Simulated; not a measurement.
# Sn on a Ga site in GaAs, part 2 of 3

What does a Sn on a Ga site cost in GaAs, and how do its neighbours move? It is set in a cell of 32 host atoms, in the charges +1, 0.

DFT LDA, scalar-relativistic, plane waves, PAW. The steps go on from the part before.

### Step 8. Seeking the band edges of the host

input.yaml reads:

```yaml
crystal:
  lattice:
    - [0.0, 2.8016907859, 2.8016907859]
    - [2.8016907859, 0.0, 2.8016907859]
    - [2.8016907859, 2.8016907859, 0.0]
  atoms:
    - { symbol: Ga, position: [0.0, 0.0, 0.0] }
    - { symbol: As, position: [0.75, 0.75, 0.75] }
basis:
  ecutwfc: 420
  xc_grid: 2
kpoints:
  mp_grid: { grid: [12, 12, 12] }
  band_path: { path: [VBM, CBM], npoints: 2 }
hamiltonian:
  xc: lda
scf:
  occupations: { method: gaussian, width: 0.02 }
output:
  forces: true
  stress: true
  eigenvalues: true
```

The run is started by

```bash
> dft run input.yaml --threads 4 --pin off --max-ram 8192MiB --backend cpu --events-out ev --progress --plain --runs-dir out
```

The log of the run, shortened:

```text
[...]
SCF converged after 6 iterations
Free energy (F): -8481.297564 eV
[...]
E sigma→0 (E₀):  -8481.297564 eV
Fermi energy:    8.481528 eV
[...]
--- Forces (eV/Å), atoms counted from 1 ---
  atom   1  Ga    -0.00000000     0.00000000     0.00000000
  atom   2  As     0.00000000     0.00000000     0.00000000
[...]
--- Stress (GPa, compression-positive) ---
       -0.005717       0.000000       0.000000
        0.000000      -0.005717       0.000000
       -0.000000       0.000000      -0.005717
  P = ⅓ Tr σ = -0.0057 GPa (-0.057 kbar)
--- Band table (eV; the first three rows and the last of 72) ---
  k-point 0: bands = ["-27.0885", "-27.0885", "-27.0885", "-27.0775", "-27.0775", "-6.7097", "-6.7097", "-6.7097", "-6.6249", "-6.6249", "-4.7399", "8.2379", "8.2379", "8.2379", "8.7242", "11.9334", "11.9334", "11.9334"]
[...]
```

It took 3.1 s on 4 threads of Intel Xeon at 2.70GHz, shared host; peak memory 0.42 GiB.

bands.tsv puts the valence top at k = (0.000, 0.000, 0.000) and the conduction bottom at (0.000, 0.000, 0.000) (fractions of the reciprocal vectors), 0.486 eV apart.

### Step 9. Screening of the host, by linear response

input.yaml reads:

```yaml
crystal:
  lattice:
    - [0.0, 2.8016907859, 2.8016907859]
    - [2.8016907859, 0.0, 2.8016907859]
    - [2.8016907859, 2.8016907859, 0.0]
  atoms:
    - { symbol: Ga, position: [0.0, 0.0, 0.0] }
    - { symbol: As, position: [0.75, 0.75, 0.75] }
basis:
  ecutwfc: 420
kpoints:
  mp_grid: { grid: [8, 8, 8] }
hamiltonian:
  xc: lda
scf:
  occupations: { method: fixed }
output: {}
phonons:
  method: dfpt
  dielectric: true
  rigid_motions: translations
```

The run is started by

```bash
> dft run input.yaml --threads 4 --pin off --max-ram 8192MiB --backend cpu --events-out ev --progress --plain --runs-dir out
```

The log of the run:

```text
Warning: RAYON_NUM_THREADS=4 ignored (pool sized by the plan → 4); use --threads N
Engine: dft, x86_64-unknown-linux-gnu
Pseudopotentials: kind: paw
Pseudopotential: Ga, paw, valence charge 13, recommended cutoff 420 eV (normal), Ga.paw
Pseudopotential: As, paw, valence charge 15, recommended cutoff 420 eV (normal), As.paw
Functional definition: SPW92
  exchange = slater_x
  correlation = pw_c
Crystal: 2 atoms, lattice volume = 43.984 Å³
Basis set: ecut = 420 eV, 869 PW (Γ), exchange–correlation on 54×54×54 points (8 copies of the dense FFT grid, shifted against one another)
Bands: 18, of which v1, the nominal top of the filled ones, is band 14 counted from 1 (13 counted from 0)
Symmetry: 24 space group operations
k-points: 95 of 512 (irreducible under 4 space group operations, time reversal used)
Non-local potential: Ga, projectors of the file, l = 0: 2, l = 1: 2, l = 2: 3, l = 3: 1
Non-local potential: As, projectors of the file, l = 0: 2, l = 1: 2, l = 2: 3, l = 3: 1
PAW form: soft (Blöchl's): semilocal exchange-correlation on the pseudo side does not see the compensation charge
PAW frozen core: Ga, regenerated for the run's functional, and the local potential with it (the file was generated under x = pbe(κ = 0.804, μ = 0.2195149727645171), c = pbe(β = 0.06672455060314922))
PAW frozen core: As, regenerated for the run's functional, and the local potential with it (the file was generated under x = pbe(κ = 0.804, μ = 0.2195149727645171), c = pbe(β = 0.06672455060314922))
PAW one-centre angular grid: Ga, 590 points (default); XC on 64 Gauss nodes
PAW one-centre angular grid: As, 590 points (default); XC on 64 Gauss nodes
Initial density: superposition of atomic densities (neutral atoms: chi_scale 0, normalization atom), corrected by the library's trained network
Initial wavefunctions: pseudopotential atomic-orbital guess
Functional: x = slater, c = lda
SCF iter   1: F=—  HF=-8481.295364 eV  |F-HF|=—  |Δ(HF+E_count)|=         —  Δρ=5.04e-3  dr2=7.10e-3  ethr=1.77e-3  ⟨swp⟩=4.8  Hψ=7277  notcnv=0  defer=162
preconditioner: auto → none  [insulator: Δε(μ)=0.459 eV  Ē_g=15.599 eV  n_scr=14 (ndim 8)  ℏωp=23.8 eV  f_vac=0.078  ε∞_Penn≈3.3]
SCF iter   2: F=—  HF=-8481.292455 eV  |F-HF|=—  |Δ(HF+E_count)|=   2.91e-3  Δρ=2.51e-3  dr2=1.04e-3  ethr=2.54e-5  ⟨swp⟩=2.9  Hψ=3916  notcnv=0  defer=180
SCF iter   3: F=—  HF=-8481.292384 eV  |F-HF|=—  |Δ(HF+E_count)|=   7.09e-5  Δρ=6.91e-4  dr2=1.85e-4  ethr=3.71e-6  ⟨swp⟩=2.0  Hψ=2765  notcnv=0  defer=180
SCF iter   4: F=—  HF=-8481.292306 eV  |F-HF|=—  |Δ(HF+E_count)|=   7.82e-5  Δρ=2.57e-4  dr2=1.24e-5  ethr=6.60e-7  ⟨swp⟩=2.0  Hψ=2765  notcnv=0  defer=180
SCF iter   5: F=—  HF=-8481.292304 eV  |F-HF|=—  |Δ(HF+E_count)|=   1.78e-6  Δρ=1.56e-5  dr2=8.78e-8  ethr=4.42e-8  ⟨swp⟩=2.0  Hψ=2203  notcnv=0  defer=1
SCF iter   6: F=—  HF=-8481.292303 eV  |F-HF|=—  |Δ(HF+E_count)|=   1.05e-6  Δρ=4.12e-6  dr2=3.91e-9  ethr=3.13e-10  ⟨swp⟩=2.0  Hψ=2579  notcnv=0
SCF iter   7: F=—  HF=-8481.292303 eV  |F-HF|=—  |Δ(HF+E_count)|=  8.60e-10  Δρ=4.69e-7  dr2=4.73e-11  ethr=1.00e-12  ⟨swp⟩=5.9  Hψ=10265  notcnv=0
SCF iter   8: F=-8481.292303 eV  HF=-8481.292303 eV  |F-HF|=1.82e-12  |Δ(HF+E_count)|=  5.28e-11  Δρ=4.49e-8  dr2=4.94e-13  ethr=1.00e-12  ⟨swp⟩=5.4  Hψ=7441  notcnv=0
SCF 1 converged in 8 iterations: F = -8481.292303 eV  dr2 = 4.94e-13
DFPT response loops at Γ: preconditioner auto → none (the input reference at scf.mixing.eps_inf says where Resta's filter doesn't serve); β = 0.50; Broyden in place of MSR1
── the response to a field inside a basis, on 10×10×10 k-points: an SCF that follows is theirs, and a resumed run solves both again ──
Bands: 15, of which v1, the nominal top of the filled ones, is band 14 counted from 1 (13 counted from 0)
k-points: 110
[... 2 lines left out ...]
Eigensolver: Dense (110 Hₖ)
[... 5 lines left out ...]
SCF 1 converged in 4 iterations: F = -8481.295912 eV  dr2 = 1.53e-8
DFPT response loops at Γ: mixed as the last ones told, above
WARN: field response: ε∞ stands inside a basis, on 10×10×10 points; the force constants stand on the 8×8×8 k-mesh, whose period is 8.76 times the interband length at k = (0.0000, 0.0000, 0.0000), direct gap 0.485 eV, under 14: take them and everything formed from them as unconverged, and compare with a denser kpoints.mp_grid
SCF converged after 8 iterations
Free energy (F): -8481.292303 eV
Harris-Foulkes:  -8481.292303 eV  (|F-HF|=1.82e-12)
Internal energy: -8481.292303 eV  (E = F + TS)
E sigma→0 (E₀):  -8481.292303 eV
Fermi energy:    8.240420 eV
--- Per-component energies (eV) ---
  E_band       = -314.981717
  E_kinetic    = 220.951556
  E_local      = -3887.832291  (includes V_loc(G=0)·N_el)
  E_nonlocal   = -238.556982
  E_hartree    = 1958.306124
  E_xc         = -148.314450
  E_vxc        = -138.899836  (∫ρ·V_xc dr)
  E_paw        = -3666.687472  (= ΣΔE_a)
  E_vpaw       = -187.256344  (= ΣTr[D̂ρ^β])
  E_aug_tail   = -0.000107  (compensation charges beyond the density's cutoff)
  E_ewald      = -2722.962392
  E_core_change = 3.803710  (= ΣΔE_core)
  E_smearing   = -0.000000  (= −TS)
  E_closure    = -0.000000  (closes the sum)
  Σ components = -8481.292303   (vs F -8481.292303, Δ=0.00e0)
--- Band table (eV; the first three rows and the last of 95) ---
  k-point 0: bands = ["-27.0836", "-27.0836", "-27.0836", "-27.0725", "-27.0725", "-6.7114", "-6.7114", "-6.7114", "-6.6266", "-6.6266", "-4.7378", "8.2404", "8.2404", "8.2404", "8.7255", "11.9337", "11.9337", "11.9337"]
  k-point 1: bands = ["-27.0835", "-27.0834", "-27.0834", "-27.0725", "-27.0725", "-6.7266", "-6.7075", "-6.7075", "-6.6269", "-6.6269", "-4.5483", "6.2183", "7.9927", "7.9927", "9.8076", "12.2936", "12.2936", "12.4007"]
  k-point 2: bands = ["-27.0834", "-27.0831", "-27.0831", "-27.0724", "-27.0724", "-6.7596", "-6.6991", "-6.6991", "-6.6264", "-6.6264", "-4.0191", "3.9863", "7.5334", "7.5334", "9.6293", "12.8209", "12.8209", "14.1856"]
  k-point 94: bands = ["-27.0833", "-27.0828", "-27.0815", "-27.0727", "-27.0718", "-6.8195", "-6.6773", "-6.6637", "-6.6384", "-6.6230", "-2.0631", "1.4376", "4.5570", "4.7475", "12.8925", "12.9008", "13.6266", "14.2074"]
--- Phonons (Γ-DFPT): 2 representative perturbations + reference, on 95 of 512 k-points (Σ response iterations 6) ---
  k mesh reduced under 4 symmetry operations, with k and −k counted as one. Each operation leaves every solved perturbation unchanged. A smaller set is not considered because the run solves the response to a homogeneous field
  ASR residual: 4.519e-5 → 0.000e0 eV/Å²; symmetrization residual: 5.391e-6 eV/Å²
  ASR residual per site (eV/Å²): 4.52e-5 3.39e-5
  Γ frequencies (cm⁻¹): 0.00 0.00 0.00 268.90 268.90 268.90
  ε∞ (high-frequency dielectric tensor):
       14.004359    -0.000000     0.000000
       -0.000000    14.004359     0.000000
        0.000000     0.000000    14.004359
  ε⁰ (static dielectric tensor: ions relaxed, cell fixed):
       15.825606     0.000000     0.000000
        0.000000    15.825606     0.000000
        0.000000     0.000000    15.825606
  ε⁰ − ε∞ (ionic part):
        1.821247     0.000000     0.000000
        0.000000     1.821247    -0.000000
        0.000000    -0.000000     1.821247
  softest optical mode at Γ: 268.90 cm⁻¹; the repairs (sum rule, projections) moved no ω² at Γ by more than (0.55 cm⁻¹)²
  Born effective charges Z* (e; rows j = field, columns β = displacement):
    site 0:
         2.06185    0.00000   -0.00000
         0.00000    2.06185   -0.00000
         0.00000    0.00000    2.06185
    site 1:
        -2.06185   -0.00000    0.00000
        -0.00000   -2.06185    0.00000
        -0.00000   -0.00000   -2.06185
  Z* charge neutrality: 4.057e-5 e pre-enforcement
  solved inside a basis spanned on kpoints, on 10×10×10 k-points transformed towards the longest dipole: ε∞ is read to err by 4.0e-2, Z* by 1.6e-2 e (field_mesh: kpoints solves on kpoints); Z* is corrected for what the basis lacks
  optical modes at Γ without the LO–TO term, one row a degenerate level:
      ω (cm⁻¹)  modes    IR ((D/Å)²/amu)
        268.90      3             8.1474
  optical modes at Γ + LO–TO along q̂ = [1.0000, 0.0000, 0.0000]:
      ω (cm⁻¹)  modes    IR ((D/Å)²/amu)
        268.90      2             5.4316
        285.86      1             2.7158
  optical modes at Γ + LO–TO along q̂ = [0.0000, 1.0000, 0.0000]:
      ω (cm⁻¹)  modes    IR ((D/Å)²/amu)
        268.90      2             5.4316
        285.86      1             2.7158
  optical modes at Γ + LO–TO along q̂ = [0.0000, 0.0000, 1.0000]:
      ω (cm⁻¹)  modes    IR ((D/Å)²/amu)
        268.90      2             5.4316
        285.86      1             2.7158
```

Wall time 25 s (4 threads of Intel Xeon at 2.70GHz, shared host); peak memory 0.72 GiB.

The static tensor (mean 15.83) goes into the defect inputs, where it screens the image charges.

### Step 10. Reference: the perfect crystal in the supercell

input.yaml reads:

```yaml
crystal:
  lattice:
    - [-5.6033815718, -5.6033815718, 5.6033815718]
    - [5.6033815718, -5.6033815718, -5.6033815718]
    - [5.6033815718, 5.6033815718, 5.6033815718]
  atoms:
    - { symbol: Ga, position: [0.25, 0.75, 0.0] }
    - { symbol: Ga, position: [0.0, 0.75, 0.25] }
    - { symbol: Ga, position: [0.5, 0.5, 0.0] }
    - { symbol: Ga, position: [0.25, 0.5, 0.25] }
    - { symbol: Ga, position: [0.0, 0.5, 0.5] }
    - { symbol: Ga, position: [0.75, 0.75, 0.5] }
    - { symbol: Ga, position: [0.5, 0.75, 0.75] }
    - { symbol: Ga, position: [0.0, 0.0, 0.0] }
    - { symbol: Ga, position: [0.75, 0.25, 0.0] }
    - { symbol: Ga, position: [0.5, 0.25, 0.25] }
    - { symbol: Ga, position: [0.25, 0.25, 0.5] }
    - { symbol: Ga, position: [0.0, 0.25, 0.75] }
    - { symbol: Ga, position: [0.75, 0.5, 0.75] }
    - { symbol: Ga, position: [0.75, 0.0, 0.25] }
    - { symbol: Ga, position: [0.5, 0.0, 0.5] }
    - { symbol: Ga, position: [0.25, 0.0, 0.75] }
    - { symbol: As, position: [0.25, 0.75, 0.75] }
    - { symbol: As, position: [0.0, 0.75, 0.0] }
    - { symbol: As, position: [0.5, 0.5, 0.75] }
    - { symbol: As, position: [0.25, 0.5, 0.0] }
    - { symbol: As, position: [0.0, 0.5, 0.25] }
    - { symbol: As, position: [0.75, 0.75, 0.25] }
    - { symbol: As, position: [0.5, 0.75, 0.5] }
    - { symbol: As, position: [0.0, 0.0, 0.75] }
    - { symbol: As, position: [0.75, 0.25, 0.75] }
    - { symbol: As, position: [0.5, 0.25, 0.0] }
    - { symbol: As, position: [0.25, 0.25, 0.25] }
    - { symbol: As, position: [0.0, 0.25, 0.5] }
    - { symbol: As, position: [0.75, 0.5, 0.5] }
    - { symbol: As, position: [0.75, 0.0, 0.0] }
    - { symbol: As, position: [0.5, 0.0, 0.25] }
    - { symbol: As, position: [0.25, 0.0, 0.5] }
basis:
  ecutwfc: 420
  xc_grid: 2
kpoints:
  mp_grid: { grid: [3, 3, 3], shift: [0.0, 0.0, 0.0] }
hamiltonian:
  xc: lda
scf:
  occupations: { method: gaussian, width: 0.02 }
output:
  forces: true
  stress: true
  eigenvalues: true
```

The run is started by

```bash
> dft run input.yaml --threads 4 --pin off --max-ram 8192MiB --backend cpu --events-out ev --progress --plain --runs-dir out
```

The log of the run, shortened:

```text
Warning: RAYON_NUM_THREADS=4 ignored (pool sized by the plan → 4); use --threads N
[...]
Pseudopotentials: kind: paw
Pseudopotential: Ga, paw, valence charge 13, recommended cutoff 420 eV (normal), Ga.paw
Pseudopotential: As, paw, valence charge 15, recommended cutoff 420 eV (normal), As.paw
Functional definition: SPW92
[...]
Crystal: 32 atoms, lattice volume = 703.737 Å³
[...]
  atom   4  Ga    -0.00000000    -0.00000000    -0.00000000
  atom   5  Ga    -0.00000000    -0.00000000    -0.00000000
  atom   6  Ga    -0.00000000    -0.00000000     0.00000000
  atom   7  Ga    -0.00000000    -0.00000000     0.00000000
  atom   8  Ga    -0.00000000    -0.00000000    -0.00000000
[...]
--- Stress (GPa, compression-positive) ---
       -0.033247      -0.000000       0.000000
       -0.000000      -0.033247       0.000000
       -0.000000       0.000000      -0.033247
  P = ⅓ Tr σ = -0.0332 GPa (-0.332 kbar)
--- Band table (eV) ---
[...]
```

It took 32 s on 4 threads of Intel Xeon at 2.70GHz, shared host; peak memory 3.1 GiB.

The supercell's rows, in vectors of the relaxed cell: 1 1 -3; -3 1 1; 1 1 1.

### Step 11. The defect cell

The atom at (0.250, 0.750, 0.000) of the supercell is replaced. A small random displacement (spread 0.06 Å) lets the symmetry of the site break. Its neighbours are 4 As at 2.43 Å.

### Step 12. Charge state 0

input.yaml: that of step 10 with these lines changed.

```diff
@@ -6,3 +6,3 @@
   atoms:
-    - { symbol: Ga, position: [0.25, 0.75, 0.0] }
+    - { symbol: Sn, position: [0.2636927593, 0.7623735546, 0.0130545053], spin: 0.2 }
     - { symbol: Ga, position: [0.0, 0.75, 0.25] }
@@ -22,6 +22,6 @@
     - { symbol: Ga, position: [0.25, 0.0, 0.75] }
-    - { symbol: As, position: [0.25, 0.75, 0.75] }
-    - { symbol: As, position: [0.0, 0.75, 0.0] }
+    - { symbol: As, position: [0.2463231799, 0.750671138, 0.7457069417], spin: 0.2 }
+    - { symbol: As, position: [-0.0122490186, 0.7368621558, -0.0173223451], spin: 0.2 }
     - { symbol: As, position: [0.5, 0.5, 0.75] }
-    - { symbol: As, position: [0.25, 0.5, 0.0] }
+    - { symbol: As, position: [0.254946292, 0.5061806163, 0.0038303227], spin: 0.2 }
     - { symbol: As, position: [0.0, 0.5, 0.25] }
@@ -36,4 +36,12 @@
     - { symbol: As, position: [0.75, 0.0, 0.0] }
-    - { symbol: As, position: [0.5, 0.0, 0.25] }
+    - { symbol: As, position: [0.5057301822, 0.0185761523, 0.2679049544], spin: 0.2 }
     - { symbol: As, position: [0.25, 0.0, 0.5] }
+  host:
+    lattice:
+      - [0.0, 2.8016907859, 2.8016907859]
+      - [2.8016907859, 0.0, 2.8016907859]
+      - [2.8016907859, 2.8016907859, 0.0]
+    atoms:
+      - { symbol: Ga, position: [0.0, 0.0, 0.0] }
+      - { symbol: As, position: [0.75, 0.75, 0.75] }
 basis:
@@ -49,3 +57,17 @@
   forces: true
-  stress: true
+  stress: false
   eigenvalues: true
+  populations: true
+  charged_corrections:
+    defect_position: [0.25, 0.75, 0.0]
+    epsilon: [[15.8256, 0.0, 0.0], [0.0, 15.8256, 0.0], [0.0, 0.0, 15.8256]]
+  write_density: true
+  write_potential: true
+  elf: true
+  volumetric_format: npy
+magnetization:
+  spin_polarized: true
+relax:
+  adjacent_minimum: "off"
+  f_tol: 0.025
+  max_steps: 45
```

The run is started by

```bash
> dft run input.yaml --threads 4 --pin off --max-ram 8192MiB --backend cpu --events-out ev --progress --plain --runs-dir out
```

The log of the run, shortened:

```text
Warning: RAYON_NUM_THREADS=4 ignored (pool sized by the plan → 4); use --threads N
[...]
Pseudopotentials: kind: paw
Pseudopotential: Sn, paw, valence charge 14, recommended cutoff 420 eV (normal), Sn.paw
Pseudopotential: Ga, paw, valence charge 13, recommended cutoff 420 eV (normal), Ga.paw
Pseudopotential: As, paw, valence charge 15, recommended cutoff 420 eV (normal), As.paw
Functional definition: SPW92
[...]
Crystal: 32 atoms, lattice volume = 703.737 Å³
[...]
WARN: the starting moments were not kept: the SCF closed with an absolute magnetisation of 2.6e-4 μB, where they sum to 1 μB in size (5 sites). That is at most 0.1 of that sum. Measured as dr2_m measures the in/out step, that magnetisation stands 4.8e-10 eV from none, at or under the [...]
relax step   2: F+E_penalty+E_count = -137871.77772313 eV  Δ(F+E_penalty+E_count) = -5.888e-1 eV  max|allowed force component| = 4.085e-1 eV/Å  Δτ_max = 0.1918 Å  (6 SCF iters, dr2 threshold 1.00e-4 eV, accepted)
[...]
spin=Collinear: Resta preconditioning applied to the charge; magnetization (m = ρ↑ − ρ↓) channel mixes plain (no charge-response kernel on spin).
SCF iter   2: F=—  HF=-137871.801602 eV  |F-HF|=—  |Δ(HF+E_count)|=   2.88e-4  Δρ=4.49e-4 (↑4.28e-4 ↓4.49e-4)  dr2=2.25e-3  dr2_m=4.67e-4  M=0.001 μB ∫|m|=0.005 μB  β_m=0.65  ethr=1.04e-6  ⟨swp⟩=1.6  Hψ=8790  notcnv=0  defer=1084
```

### Step 13. The log goes on: Sn on a Ga site (a), charge +0, atoms relaxed at the host's cell

Output, continued, shortened:

```text
SCF iter   3: F=—  HF=-137871.801285 eV  |F-HF|=—  |Δ(HF+E_count)|=   3.17e-4  Δρ=4.13e-5 (↑4.13e-5 ↓3.71e-5)  dr2=3.21e-5  dr2_m=1.08e-6  M=0.000 μB ∫|m|=0.001 μB  β_m=0.67  ethr=5.02e-7  ⟨swp⟩=2.0  Hψ=8289  notcnv=0  defer=1084
[...]
relax step   3: F+E_penalty+E_count = -137871.80127944 eV  Δ(F+E_penalty+E_count) = -2.356e-2 eV  max|allowed force component| = 1.375e-2 eV/Å  Δτ_max = 0.0464 Å  (5 SCF iters, dr2 threshold 1.04e-5 eV, accepted)
[...]
  atom   2  Ga     0.00131645     0.00189240    -0.00276259
  atom   3  Ga    -0.00244626    -0.00453613     0.00501134
  atom   4  Ga     0.00840997    -0.00744707     0.01376597
  atom   5  Ga    -0.00262765    -0.00496925     0.00387755
  atom   6  Ga    -0.00157219     0.00815653    -0.01066939
  atom   7  Ga    -0.00219621     0.00111325    -0.00163906
  atom   8  Ga     0.00303154     0.00178708     0.00479518
[...]
--- Band table (eV; the first three rows and the last of 28) ---
[...]
```

### Step 14. The output, continued: Sn on a Ga site (a), charge +0, atoms relaxed at the host's cell

The log, continued, shortened:

```text
[...]
--- Relaxed structure (4 steps of the walk, 4 accepted, 0 SCFs on fresh bases) ---
  F+E_penalty+E_count = -137871.80127973 eV   max|allowed force component| = 1.377e-2 eV/Å
  atoms:
    - { symbol: Sn, position: [0.2509582592591678, 0.7513953966523099, 0.0009949334578513713] }
    - { symbol: Ga, position: [-0.0008607303390874843, 0.7508155586445056, 0.25479038817276667] }
[...]
    - { symbol: As, position: [-0.0008681906754724467, -0.0007187079945665253, 0.7494849155726573] }
    - { symbol: As, position: [0.750751583363882, 0.2513253758724107, 0.7519052576466299] }
    - { symbol: As, position: [0.501258230385185, 0.249753444631285, 0.0001901428752447698] }
    - { symbol: As, position: [0.2501233370943818, 0.24997481714972603, 0.2514765457107016] }
    - { symbol: As, position: [0.002335754242727847, 0.25135371864503414, 0.5009921173329275] }
```

[end of part 2 of 3]
